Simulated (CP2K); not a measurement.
# C7H8 (toluene) at 3 levels

Aim: a comparison of 3 runs (AM1, PDG, GFN0-xTB) of C7H8 (toluene). 

Program for the calculation: CP2K 2026.2.

6 further runs of the same task are left out: 6 set aside as unsound or not needed.

**What is known from experiment.**

The standard enthalpy of formation of the gas is compiled as $50.00$ kJ/mol [1] and $50.4$ kJ/mol [2]; a third compilation has $11.950$ kcal/mol at $298.15$ K [3], which is the first value in other units. Reference works copy one another, so this agreement is no measure of accuracy. A static atomisation energy must first be lowered by the zero-point energy, roughly $3.5$ eV for toluene, before it is turned into an enthalpy of formation.

The first ionisation energy is compiled as $8.83$ eV [5] and $8.820$ eV [6]. Both match the well-known adiabatic threshold, so the cation should be relaxed in the calculation.

The positron binding energy is $173 \pm 5$ meV, found by energy-resolved annihilation in the gas from the shift of the C–H stretch resonance [4]. It tests a calculation of the positron bound to the molecule, including their correlation.

For the dipole moment, one compilation gives $0.37$ D in the gas [8], and a table of solvent properties gives $0.31$ D [9]. The second is doubtful as a gas-phase value, the usual one being about $0.38$ D.

The proton affinity is compiled as $794$ kJ/mol [12], which is high against the usual $784$ kJ/mol and unsuited to a close test.

The methyl protons have a compiled NMR shift of $2.35$ ppm [10] or $2.3$ ppm [11], equal within rounding. Such tabled shifts are normally measured in solution, so they are no close test of a calculation on the free molecule. Computed shieldings also need averaging over the three protons and a reference shielding.

The enthalpy of vaporisation, $33.18$ kJ/mol at the boiling point, $383.78$ K [7], involves the liquid and cannot be compared with a calculation on the molecule alone.

Sources

[1] a printed reference work, on standard thermodynamic data of inorganic and organic substances
[2] a printed reference work, on standard thermodynamic data of inorganic and organic substances
[3] a printed reference work, on heats and free energies of formation of compounds
[4] "Positron annihilation and binding in aromatic and other ring molecules" (2023, arXiv:2312.02779)
[5] a printed reference work, on atmospheric pressure photoionization in mass spectrometry
[6] a printed reference work, on ionisation energies of atoms and small molecules
[7] a printed reference work, on melting and boiling enthalpies of pure substances
[8] a printed reference work, on dipole moments of bonds and organic groups
[9] a printed reference work, on solvent evaporation and extraction for recycling nanomaterials
[10] a printed reference work, on organic acidities, proton shifts and infrared bands
[11] a printed reference work, on proton NMR shifts, units and azeotrope tables
[12] a printed reference work, on proton affinities in chemical ionization mass spectrometry

This is context; the session makes no direct comparison.

## Step 1: The structure to begin with

The species is C7H8 (15 atoms), meant as a singlet with charge 0. SMILES: `Cc1ccccc1`. Geometry: relaxed at GFN2-xTB.

Bond lengths: C1–C2 1.499 Å, C2–C3 1.389 Å, C3–C4 1.384 Å, C4–C5 1.384 Å, C5–C6 1.384 Å, C2–C7 1.389 Å, C6–C7 1.383 Å, C1–H8 1.088 Å, C1–H9 1.091 Å, C1–H10 1.088 Å, C3–H11 1.081 Å, C4–H12 1.081 Å, C5–H13 1.080 Å, C6–H14 1.081 Å, C7–H15 1.081 Å. Some angles: C1–C2–C3 120.7°, C1–C2–C7 120.6°, C3–C2–C7 118.6°, C2–C3–C4 120.7°, C3–C4–C5 120.2°, C4–C5–C6 119.6°, C5–C6–C7 120.1°, C2–C7–C6 120.8°, C2–C1–H8 111.0°, C2–C1–H9 110.0°.

## Step 2: Energy and forces at AM1 (run 1)

Input file run.inp:

```
&FORCE_EVAL
    METHOD Quickstep
    &DFT
        CHARGE 0
        MULTIPLICITY 1
        # Quickstep
        &QS
            METHOD AM1
            EPS_DEFAULT 1.0E-10
            &SE
                &COULOMB
                    CUTOFF [angstrom] 50
                    RC_RANGE [angstrom] 0
                &END COULOMB
                &EXCHANGE
                    CUTOFF [angstrom] 50
                    RC_RANGE [angstrom] 0
                &END EXCHANGE
            &END SE
        &END QS
        &POISSON
            PERIODIC NONE
            POISSON_SOLVER ANALYTIC
        &END POISSON
        # SCF settings
        &SCF
            SCF_GUESS RANDOM
            EPS_SCF 1.0E-07
            MAX_SCF 96
            MAX_DIIS 12
            &DIAGONALIZATION
                ALGORITHM STANDARD
            &END DIAGONALIZATION
            &MIXING
                METHOD DIRECT_P_MIXING
                ALPHA 0.4
            &END MIXING
        &END SCF
        # extra output
        &PRINT
            &MOMENTS
                PERIODIC F
                REFERENCE COM
                MAX_MOMENT 1
            &END MOMENTS
            &MO ON
                ENERGIES T
                OCCUPATION_NUMBERS T
                NDIGITS 6
                &EACH
                    QS_SCF 0
                &END EACH
                ADD_LAST NUMERIC
            &END MO
            &HIRSHFELD OFF
            &END HIRSHFELD
        &END PRINT
    &END DFT
    &SUBSYS
        &CELL
            ABC [angstrom] 12.9 13.9 15.8
            PERIODIC NONE
        &END CELL
        &COORD
            UNIT bohr
            C     -0.8712393    -0.4286466     4.0681835
            C     -0.3015436    -0.1523875     1.3070858
            C      1.1627485    -1.9354197     0.0549343
            C      1.7221830    -1.6604268    -2.4841017
            C      0.8230324     0.4064423    -3.8113130
            C     -0.6369700     2.1954649    -2.5820084
            C     -1.1933998     1.9151429    -0.0430291
            H     -0.8959003    -2.4088906     4.6191709
            H      0.5763098     0.5244935     5.1839912
            H     -2.6871717     0.4163634     4.5306562
            H      1.8682966    -3.5556142     1.0802619
            H      2.8598359    -3.0674034    -3.4310245
            H      1.2578773     0.6207372    -5.7938247
            H     -1.3467889     3.8136752    -3.6054085
            H     -2.3372889     3.3164882     0.9064449
        &END COORD
        &TOPOLOGY
            &CENTER_COORDINATES
            &END CENTER_COORDINATES
        &END TOPOLOGY
    &END SUBSYS
    # extra output
    &PRINT
        &FORCES ON
        &END FORCES
    &END PRINT
&END FORCE_EVAL
&GLOBAL
    PROJECT_NAME run
    RUN_TYPE ENERGY_FORCE
    PRINT_LEVEL MEDIUM
&END GLOBAL
```

Run with:

```sh
OMP_NUM_THREADS=1 cp2k.psmp run.inp > run.out
```

The log of the run:

```text
CP2K| version string:                                       CP2K version 2026.2
[...]
 GLOBAL| Method name                                                        CP2K
[...]
 GLOBAL| Run type                                                   ENERGY_FORCE
[...]
                             - Atoms:                                         15
[...]
                             - Spherical basis functions:                     36
[...]
 Number of electrons:                                                         36
[...]
     1 P_Mix/Diag. 0.40E+00    0.0     0.92304977       -26.9695721972 -2.70E+01
[...]
    23 DIIS/Diag.  0.27E-07    0.0     0.00000009       -36.9731177099 -2.27E-09
  *** SCF run converged in    23 steps ***
  Core-core repulsion energy [eV]:                           3285.91966036038275
  Core Hamiltonian energy [eV]:                             -1537.29748842315803
  Two-electron integral energy [eV]:                        -5509.42374063096304
  Electronic energy [eV]:                                   -4292.00935873864000
  Total energy [eV]:                                        -1006.08969837825703
  Atomic reference energy [eV]:                              1006.83026334494707
  Heat of formation [kcal/mol]:                                17.07783519005863
[...]
 SE_DIPOLE| Moment [Debye]          0.02378749       0.00596348      -0.27765661
 SE_DIPOLE| Derivative [a.u.]       0.00000000       0.00000000       0.00000000
 ENERGY| Total FORCE_EVAL ( QS ) energy [hartree]            -36.973117709919379
[...]
```

Run time: 0.49 s. Hardware: 1 thread of Arm Neoverse N1, shared host; peak memory 0.14 GiB.

## Step 3: Energy and gradient at PDG (run 2)

Input file molecule.xyz:

```xyz
15

C     -0.461040    -0.226830     2.152790
C     -0.159570    -0.080640     0.691680
C      0.615300    -1.024180     0.029070
C      0.911340    -0.878660    -1.314530
C      0.435530     0.215080    -2.016860
C     -0.337070     1.161790    -1.366340
C     -0.631520     1.013450    -0.022770
H     -0.474090    -1.274730     2.444360
H      0.304970     0.277550     2.743250
H     -1.421990     0.220330     2.397520
H      0.988660    -1.881550     0.571650
H      1.513360    -1.623200    -1.815620
H      0.665640     0.328480    -3.065960
H     -0.712690     2.018110    -1.907900
H     -1.236840     1.755010     0.479670
```

Input file qs.inp:

```
&GLOBAL
    PROJECT_NAME qs
    RUN_TYPE ENERGY_FORCE
    PRINT_LEVEL MEDIUM
&END GLOBAL

&FORCE_EVAL
    METHOD QS
    &DFT
        &QS
            METHOD PDG
            EPS_DEFAULT 1.0E-10
            &SE
                &COULOMB
                    CUTOFF [angstrom] 50
                    RC_RANGE [angstrom] 0
                &END COULOMB
                &EXCHANGE
                    CUTOFF [angstrom] 50
                    RC_RANGE [angstrom] 0
                &END EXCHANGE
            &END SE
        &END QS
        &POISSON
            PERIODIC NONE
            POISSON_SOLVER ANALYTIC
        &END POISSON
        &SCF
            SCF_GUESS ATOMIC
            EPS_SCF 1.0E-06
            MAX_SCF 30
            &OT
                MINIMIZER DIIS
                PRECONDITIONER FULL_ALL
            &END OT
            &OUTER_SCF
                EPS_SCF 1.0E-06
                MAX_SCF 8
            &END OUTER_SCF
        &END SCF
        &PRINT
            &MOMENTS
                PERIODIC F
                REFERENCE COM
                MAX_MOMENT 1
            &END MOMENTS
            &MO_CUBES
                NLUMO 3
                NHOMO -1
                WRITE_CUBE F
            &END MO_CUBES
            &HIRSHFELD OFF
            &END HIRSHFELD
        &END PRINT
    &END DFT
    &SUBSYS
        &CELL
            ABC 12.9 13.9 15.8
            PERIODIC NONE
        &END CELL
        &TOPOLOGY
            COORD_FILE_NAME molecule.xyz
            COORD_FILE_FORMAT XYZ
            &CENTER_COORDINATES
            &END CENTER_COORDINATES
        &END TOPOLOGY
    &END SUBSYS
    &PRINT
        &FORCES ON
        &END FORCES
    &END PRINT
&END FORCE_EVAL
```

Run with:

```sh
OMP_NUM_THREADS=1 cp2k.psmp -i qs.inp > qs.out 2>&1
```

The log of the run:

```text
CP2K| version string:                                       CP2K version 2026.2
[...]
 GLOBAL| Method name                                                        CP2K
[...]
 GLOBAL| Run type                                                   ENERGY_FORCE
[...]
                             - Atoms:                                         15
[...]
                             - Spherical basis functions:                     36
[...]
 Number of electrons:                                                         36
[...]
     1 OT DIIS     0.15E+00    0.0     0.31157238       -25.8228538591 -2.58E+01
[...]
    12 OT DIIS     0.15E+00    0.0     0.00000032       -35.5855849725 -1.90E-10
  *** SCF run converged in    12 steps ***
  Core-core repulsion energy [eV]:                           3236.27686574310655
  Core Hamiltonian energy [eV]:                             -1449.82613867997179
  Two-electron integral energy [eV]:                        -5509.56747901974541
  Electronic energy [eV]:                                   -4204.60987818984449
  Total energy [eV]:                                         -968.33301244673817
  Atomic reference energy [eV]:                               968.91051134494717
  Heat of formation [kcal/mol]:                                13.31744202015547
[...]
 SE_DIPOLE| Moment [Debye]          0.04898842       0.01727006      -0.43037857
 SE_DIPOLE| Derivative [a.u.]       0.00000000       0.00000000       0.00000000
 *** WARNING in qs_scf_post_se.F:140 :: Printing of MO cube files not ***
 *** implemented for Semi-Empirical method.                           ***
 ENERGY| Total FORCE_EVAL ( QS ) energy [hartree]            -35.585584972517026
[...]
```

Wall time 1 s (1 thread of Arm Neoverse N1, shared host); peak memory 0.14 GiB.

## Step 4: Energy and gradient at GFN0-xTB (run 3)

Input file job.inp:

```
&GLOBAL
 PROJECT_NAME job
 RUN_TYPE ENERGY_FORCE
 PRINT_LEVEL MEDIUM
&END GLOBAL

&FORCE_EVAL
 METHOD QS
 &DFT
  CHARGE 0
  MULTIPLICITY 1
  &QS
   METHOD XTB
   EPS_DEFAULT 1.0E-10
   &XTB
    GFN_TYPE 0
    CHECK_ATOMIC_CHARGES F
   &END XTB
  &END QS
  &POISSON
   PERIODIC NONE
   POISSON_SOLVER ANALYTIC
  &END POISSON
  &SCF
   SCF_GUESS ATOMIC
   EPS_SCF 1.0E-06
   MAX_SCF 150
   ADDED_MOS 4
   &DIAGONALIZATION
    ALGORITHM STANDARD
   &END DIAGONALIZATION
   &MIXING
    METHOD DIRECT_P_MIXING
    ALPHA 0.4
   &END MIXING
   &SMEAR ON
    METHOD FERMI_DIRAC
    ELECTRONIC_TEMPERATURE [K] 300
   &END SMEAR
  &END SCF
  &PRINT
   &MOMENTS
    PERIODIC F
    REFERENCE COM
    MAX_MOMENT 1
   &END MOMENTS
   &MO ON
    ENERGIES T
    OCCUPATION_NUMBERS T
    NDIGITS 6
    &EACH
     QS_SCF 0
    &END EACH
    ADD_LAST NUMERIC
   &END MO
   &HIRSHFELD OFF
   &END HIRSHFELD
  &END PRINT
 &END DFT
 ! structure
 &SUBSYS
  ! vacuum box
  &CELL
   ABC [angstrom] 18.9 19.9 21.8
   PERIODIC NONE
  &END CELL
  &COORD
   C     -0.461040    -0.226830     2.152790
   C     -0.159570    -0.080640     0.691680
   C      0.615300    -1.024180     0.029070
   C      0.911340    -0.878660    -1.314530
   C      0.435530     0.215080    -2.016860
   C     -0.337070     1.161790    -1.366340
   C     -0.631520     1.013450    -0.022770
   H     -0.474090    -1.274730     2.444360
   H      0.304970     0.277550     2.743250
   H     -1.421990     0.220330     2.397520
   H      0.988660    -1.881550     0.571650
   H      1.513360    -1.623200    -1.815620
   H      0.665640     0.328480    -3.065960
   H     -0.712690     2.018110    -1.907900
   H     -1.236840     1.755010     0.479670
  &END COORD
  &TOPOLOGY
   &CENTER_COORDINATES
   &END CENTER_COORDINATES
  &END TOPOLOGY
 &END SUBSYS
 &PRINT
  &FORCES ON
  &END FORCES
 &END PRINT
&END FORCE_EVAL
```

Run with:

```sh
OMP_NUM_THREADS=1 cp2k.psmp job.inp > job.out
```

The log of the run:

```text
CP2K| version string:                                       CP2K version 2026.2
[...]
 GLOBAL| Method name                                                        CP2K
[...]
 GLOBAL| Run type                                                   ENERGY_FORCE
[...]
                             - Atoms:                                         15
[...]
                             - Spherical basis functions:                     44
[...]
 Number of electrons:                                                         36
[...]
 ENERGY| Total FORCE_EVAL ( QS ) energy [hartree]            -19.190405666208328
 FORCES| Atomic forces [hartree/bohr]
 FORCES|   Atom     x               y               z               |f|
 FORCES|      1  7.18091441E-04  3.98229688E-04 -8.64876542E-04   1.19258276E-03
 FORCES|      2  7.61983311E-04  3.67791074E-04 -3.95296955E-03   4.04250629E-03
 FORCES|      3 -2.31530248E-03  3.35927964E-03  1.05016175E-03   4.21286423E-03
 FORCES|      4 -1.66095392E-03  1.89764010E-03  1.10704476E-03   2.75415213E-03
 FORCES|      5 -5.56435536E-04 -2.88749141E-04  2.99102152E-03   3.05601150E-03
 FORCES|      6  1.09104087E-03 -2.40988186E-03  1.24000302E-03   2.92155921E-03
 FORCES|      7  1.89665767E-03 -3.51967098E-03  1.19654403E-03   4.17338134E-03
 FORCES|      8  2.59671068E-04 -2.44073898E-03 -4.10497415E-04   2.48860281E-03
 FORCES|      9  1.54212808E-03  1.00591172E-03  3.00728873E-04   1.86559783E-03
 FORCES|     10 -2.09964485E-03  1.26947232E-03 -4.69933723E-04   2.49818057E-03
 FORCES|     11  8.12643905E-04 -2.12682201E-03  1.67998501E-03   2.82950731E-03
 FORCES|     12  1.58123477E-03 -1.87837571E-03 -1.29474919E-03   2.77578352E-03
 FORCES|     13  5.57327839E-04  3.37282870E-04 -2.76219028E-03   2.83796920E-03
[...]
```

It took 0.45 s on 1 thread of Arm Neoverse N1, shared host; peak memory 0.14 GiB.

## Step 5: The series

```csv
run,level,SCF convergence threshold,iteration cap,energy (Eh),dipole moment (D),HOMO energy (eV),heat of formation (kcal/mol),wall time
1,AM1,1e-07,96,-36.973118,0.28,-9.44,17.1,0.49 s
2,PDG,1e-06,30,-35.585585,0.43,–,13.3,1 s
3,GFN0-xTB,1e-06,150,-19.190406,0.52,-11.70,–,0.45 s
```

## Step 6: Results

| quantity | value |
| --- | --- |
| run 3: total energy | -19.19041 Eh |
| run 3: dipole moment (from atomic charges alone) | 0.52 D |
| run 3: HOMO energy | -11.70 eV |
| run 3: LUMO energy | -7.27 eV |
| run 3: HOMO–LUMO gap | 4.43 eV |
| run 3: dispersion energy | -13.29 kJ/mol |
| run 3: largest force on an atom | 0.217 eV/Å |

In words: The dipole moment (its size) runs from 0.28 D (AM1) to 0.52 D (GFN0-xTB). Some of these are taken from atomic charges alone. Force-field and semi-empirical energies have zeros of their own, so their totals don't compare. All runs together took 1.9 s, the longest 1 s.
